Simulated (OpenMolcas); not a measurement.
# HBr (SMILES Br): HF/ANO-RCC-VDZ (DKH2)

What is the energy change on altering one bond length of HBr at HF/ANO-RCC-VDZ (DKH2)? 

The calculation is run with OpenMolcas 26.06.

**What is known from experiment.**

Compiled equilibrium bond lengths of gaseous HBr are 0.1414 nm from spectroscopy [12] and 1.4145 Å from microwave spectroscopy [14]; a bond length of 1.41 Å is also tabulated [13]. Rotational constants were obtained from infrared line positions of the gas in an absorption cell, with a grating spectrometer that fully separated the lines of the two bromine isotopes [8]. For H⁷⁹Br, B₀ is 8.3516 ± 0.0001 cm⁻¹ and B₁ is 8.1190 ± 0.0001 cm⁻¹; for H⁸¹Br they are 8.3490 ± 0.0002 and 8.1165 ± 0.0002 cm⁻¹ [8]. The derived equilibrium constant of H⁷⁹Br, Bₑ = 8.4678 ± 0.0001 cm⁻¹ [8], is the one that corresponds to a calculated minimum-energy geometry. A compiled B of 8.46 cm⁻¹ [7] lies close to this equilibrium constant and well above B₀. The same infrared study places the fundamental of H⁷⁹Br at 2558.939 ± 0.001 cm⁻¹, and the first overtone at 5027.378 cm⁻¹ for H⁷⁹Br and 5026.636 cm⁻¹ for H⁸¹Br [8]. It also quotes a third overtone of H⁷⁹Br at 9694.495 cm⁻¹ from earlier photographic work [8]. Anharmonic analysis of the band centres gives a harmonic frequency ωₑ of 2649.855 cm⁻¹ for H⁷⁹Br [8]. Anharmonicity thus lowers the fundamental by about 91 cm⁻¹, and a harmonic calculation belongs beside ωₑ. Of the compiled stretching frequencies, 2558 cm⁻¹ for the vapour [18] matches the fundamental and 2650 cm⁻¹ [12] the harmonic value.

The compiled dissociation energies are 87.5 kcal/mol at 298 K [1], 87 kcal/mol [3] and 362 kJ/mol [2], which agree to within about 4 kJ/mol. A static well depth computed without spin-orbit coupling lies higher than the dissociation energy at absolute zero for two reasons: the zero-point energy of the molecule takes away about 16 kJ/mol, and the spin-orbit stabilisation of the free bromine atom about 15 kJ/mol more. At 298 K, thermal enthalpy restores about 4 kJ/mol. The enthalpy of formation of the gas from the elements is compiled as −36.2 kJ/mol [4, 5] and as −8.66 kcal/mol [6], the same value in different units; at 298 K the reference state of bromine is the liquid, so a calculation that starts from gaseous Br₂ must also include its vaporisation. The permanent dipole moment is compiled as 2.74 × 10⁻³⁰ C m [9], 0.82 D [10] and 0.827 D [11], which agree to about one per cent. Mean polarisability volumes are 3.49 Å³ from molar refraction [16], 3.58 × 10⁻²⁴ cm³ in an older compilation [15] and 3.61 × 10⁻²⁴ cm³ [17]; 1 Å³ equals 10⁻²⁴ cm³, so these values span 0.12 Å³. For the deuterated molecule DBr, the magnitude of the ⁷⁹Br nuclear quadrupole coupling is compiled as 533 MHz [19]. Comparison with a computed electric field gradient also requires the quadrupole moment of the ⁷⁹Br nucleus.

Sources

[1] a printed reference work, on bond dissociation energies of gaseous molecules
[2] a printed reference work, on chemical bonds, bond energies and intermolecular forces
[3] a printed reference work, on electronegativity, bond polarity and oxidation numbers
[4] a printed reference work, on thermochemical and physical properties of inorganic compounds
[5] a printed reference work, on standard thermodynamic data of elements and compounds
[6] a printed reference work, on heats and free energies of formation of compounds
[7] a printed reference work, on rotational energy levels and spectroscopy of linear molecules
[8] "Infrared Spectrum of Hydrobromic Aid" (1960, doi:10.6028/jres.064A.039)
[9] a printed reference work, on preparation and properties of halogens and hydrogen halides
[10] a printed reference work, on bond lengths and dipole moments of small molecules
[11] a printed reference work, on permittivity and dipole moments of gases
[12] a printed reference work, on molecular spectroscopy data for small molecules
[13] a printed reference work, on bond energies and bond lengths of simple molecules
[14] a printed reference work, on bond lengths and angles of gas-phase inorganic molecules
[15] a printed reference work, on heats of formation and intermolecular forces of molecules
[16] a printed reference work, on dipole moments and polarizabilities of small molecules
[17] a printed reference work, on molecular dipole moments, polarizabilities and electron affinities
[18] a printed reference work, on XH stretching frequencies of simple hydrides
[19] a printed reference work, on nuclear quadrupole coupling in diatomic halides

The runs below aren't set against these values.

## 1. Starting point

The species is HBr (2 atoms), meant as a singlet with charge 0. As SMILES, `Br`. Geometry: relaxed at GFN2-xTB.

Bond lengths: Br1–H2 1.401 Å.

## 2. Energy and forces at HF/ANO-RCC-VDZ (DKH2)

File job.input:

```
* BrH Hartree-Fock

&GATEWAY
 Coord
 2
 angstrom
 Br      -0.594900       0.214950      -0.300840
 H        0.594900      -0.214950       0.300840
 Basis=ANO-RCC-VDZ
 Group=NoSym

&SEWARD
 Relativistic=R02O02
 Expert

&SCF
 PrOrbitals=1 1

&ALASKA
```

On the command line:

```console
$ export MOLCAS_MEM=1860
$ pymolcas job.input > job.log
```

Output:

```text
--- Start Module: gateway ---
[...]
--- Stop Module: gateway /rc=_RC_ALL_IS_WELL_ ---
[...]
 ###    WARNING:  EXPERT option is ON!                                       ###
 ###############################################################################
               SEWARD will generate:
[...]
      Basis functions           24
[...]
--- Start Module: scf ---
[...]
       Convergence after   8 Iterations
[...]
::    Total SCF energy                              -2604.8799729408
[...]
      Total spin, S                                     0.0000000000
[...]
      Total electronic charge=   36.000000
      Total            charge=   -0.000000
[...]
      Dipole Moment (debye):
      Origin of the operator (angstrom)=   -0.5799    0.2095   -0.2933
                   X=  1.2793E+00               Y= -4.6224E-01               Z=  6.4694E-01           Total=  1.5063E+00
      Quadrupole Moment (debye*angstrom):
[...]
--- Stop Module: scf /rc=_RC_ALL_IS_WELL_ ---
--- Start Module: alaska ---
[...]
 *              Molecular gradients               *
 **************************************************
  Irreducible representation: a
 ------------------------------------------------------------------------------------------
                              X                       Y                       Z
 ------------------------------------------------------------------------------------------
  BR1               1.56537694746213E-02   -5.65603924803026E-03    7.91608675219324E-03
  H2               -1.56537694746230E-02    5.65603924803071E-03   -7.91608675219413E-03
 ------------------------------------------------------------------------------------------
--- Stop Module: alaska /rc=_RC_ALL_IS_WELL_ ---
[...]
```

Wall time 3.9 s (1 thread of Intel Xeon Platinum 8488C (Sapphire Rapids), shared host); peak memory 0.41 GiB.

## 3. The distorted shape

File job.input:

```
&GATEWAY
 Coord
 2
 angstrom
 Br      -1.784739       0.644864      -0.902540
 H        0.594900      -0.214950       0.300840
 Basis=ANO-RCC-VDZ
 Group=NoSym

&SEWARD
 Relativistic=R02O02
 Expert

&SCF
 PrOrbitals=1 1

&ALASKA
```

On the command line:

```console
$ export MOLCAS_MEM=1860
$ pymolcas job.input > job.log
```

Output:

```text
--- Start Module: gateway ---
[...]
--- Stop Module: gateway /rc=_RC_ALL_IS_WELL_ ---
[...]
 ###    WARNING:  EXPERT option is ON!                                       ###
 ###############################################################################
               SEWARD will generate:
[...]
      Basis functions           24
[...]
--- Start Module: scf ---
[...]
       Convergence after   9 Iterations
[...]
::    Total SCF energy                              -2604.7075818449
[...]
      Total spin, S                                     0.0000000000
[...]
      Total electronic charge=   36.000000
      Total            charge=   -0.000000
[...]
      Dipole Moment (debye):
      Origin of the operator (angstrom)=   -1.7547    0.6340   -0.8874
                   X=  1.8518E+00               Y= -6.6908E-01               Z=  9.3643E-01           Total=  2.1803E+00
      Quadrupole Moment (debye*angstrom):
[...]
--- Stop Module: scf /rc=_RC_ALL_IS_WELL_ ---
--- Start Module: alaska ---
[...]
 *              Molecular gradients               *
 **************************************************
  Irreducible representation: a
 ------------------------------------------------------------------------------------------
                              X                       Y                       Z
 ------------------------------------------------------------------------------------------
  BR1              -4.50603215965035E-02    1.62812491109480E-02   -2.27869394486537E-02
  H2                4.50603215965035E-02   -1.62812491109480E-02    2.27869394486537E-02
 ------------------------------------------------------------------------------------------
--- Stop Module: alaska /rc=_RC_ALL_IS_WELL_ ---
[...]
```

Run time: 3.9 s. Hardware: 1 thread of Intel Xeon Platinum 8488C (Sapphire Rapids), shared host; peak memory 0.41 GiB.

## 4. Outcome

Level: HF/ANO-RCC-VDZ (DKH2).

| quantity | value |
| --- | --- |
| first shape: total energy | -2604.87997 Eh |
| first shape: dipole moment | 1.51 D |
| first shape: HOMO energy | -11.91 eV |
| first shape: LUMO energy | 1.93 eV |
| first shape: HOMO–LUMO gap | 13.84 eV |
| first shape: largest force on an atom | 0.948 eV/Å |
| distorted shape: total energy | -2604.70758 Eh |
| distorted shape: dipole moment | 2.18 D |
| distorted shape: HOMO energy | -10.89 eV |
| distorted shape: LUMO energy | -3.56 eV |
| distorted shape: HOMO–LUMO gap | 7.33 eV |
| distorted shape: largest force on an atom | 2.728 eV/Å |
| energy change with the Br1–H2 bond stretched from 1.401 to 2.802 Å | 4.691 eV |

What this shows: One bond (distorted shape) is far stretched, which a spin-restricted single reference describes badly; a broken-symmetry solution may lie lower. With the Br1–H2 bond stretched from 1.401 to 2.802 Å the energy rises by 4.69 eV (108 kcal/mol). The first shape isn't relaxed at this level, so the change isn't measured from a minimum. A restricted reference can't describe the breaking bond well at this length. The largest force (first shape) is 0.95 eV/Å: the shape isn't a stationary point for this species at this level.
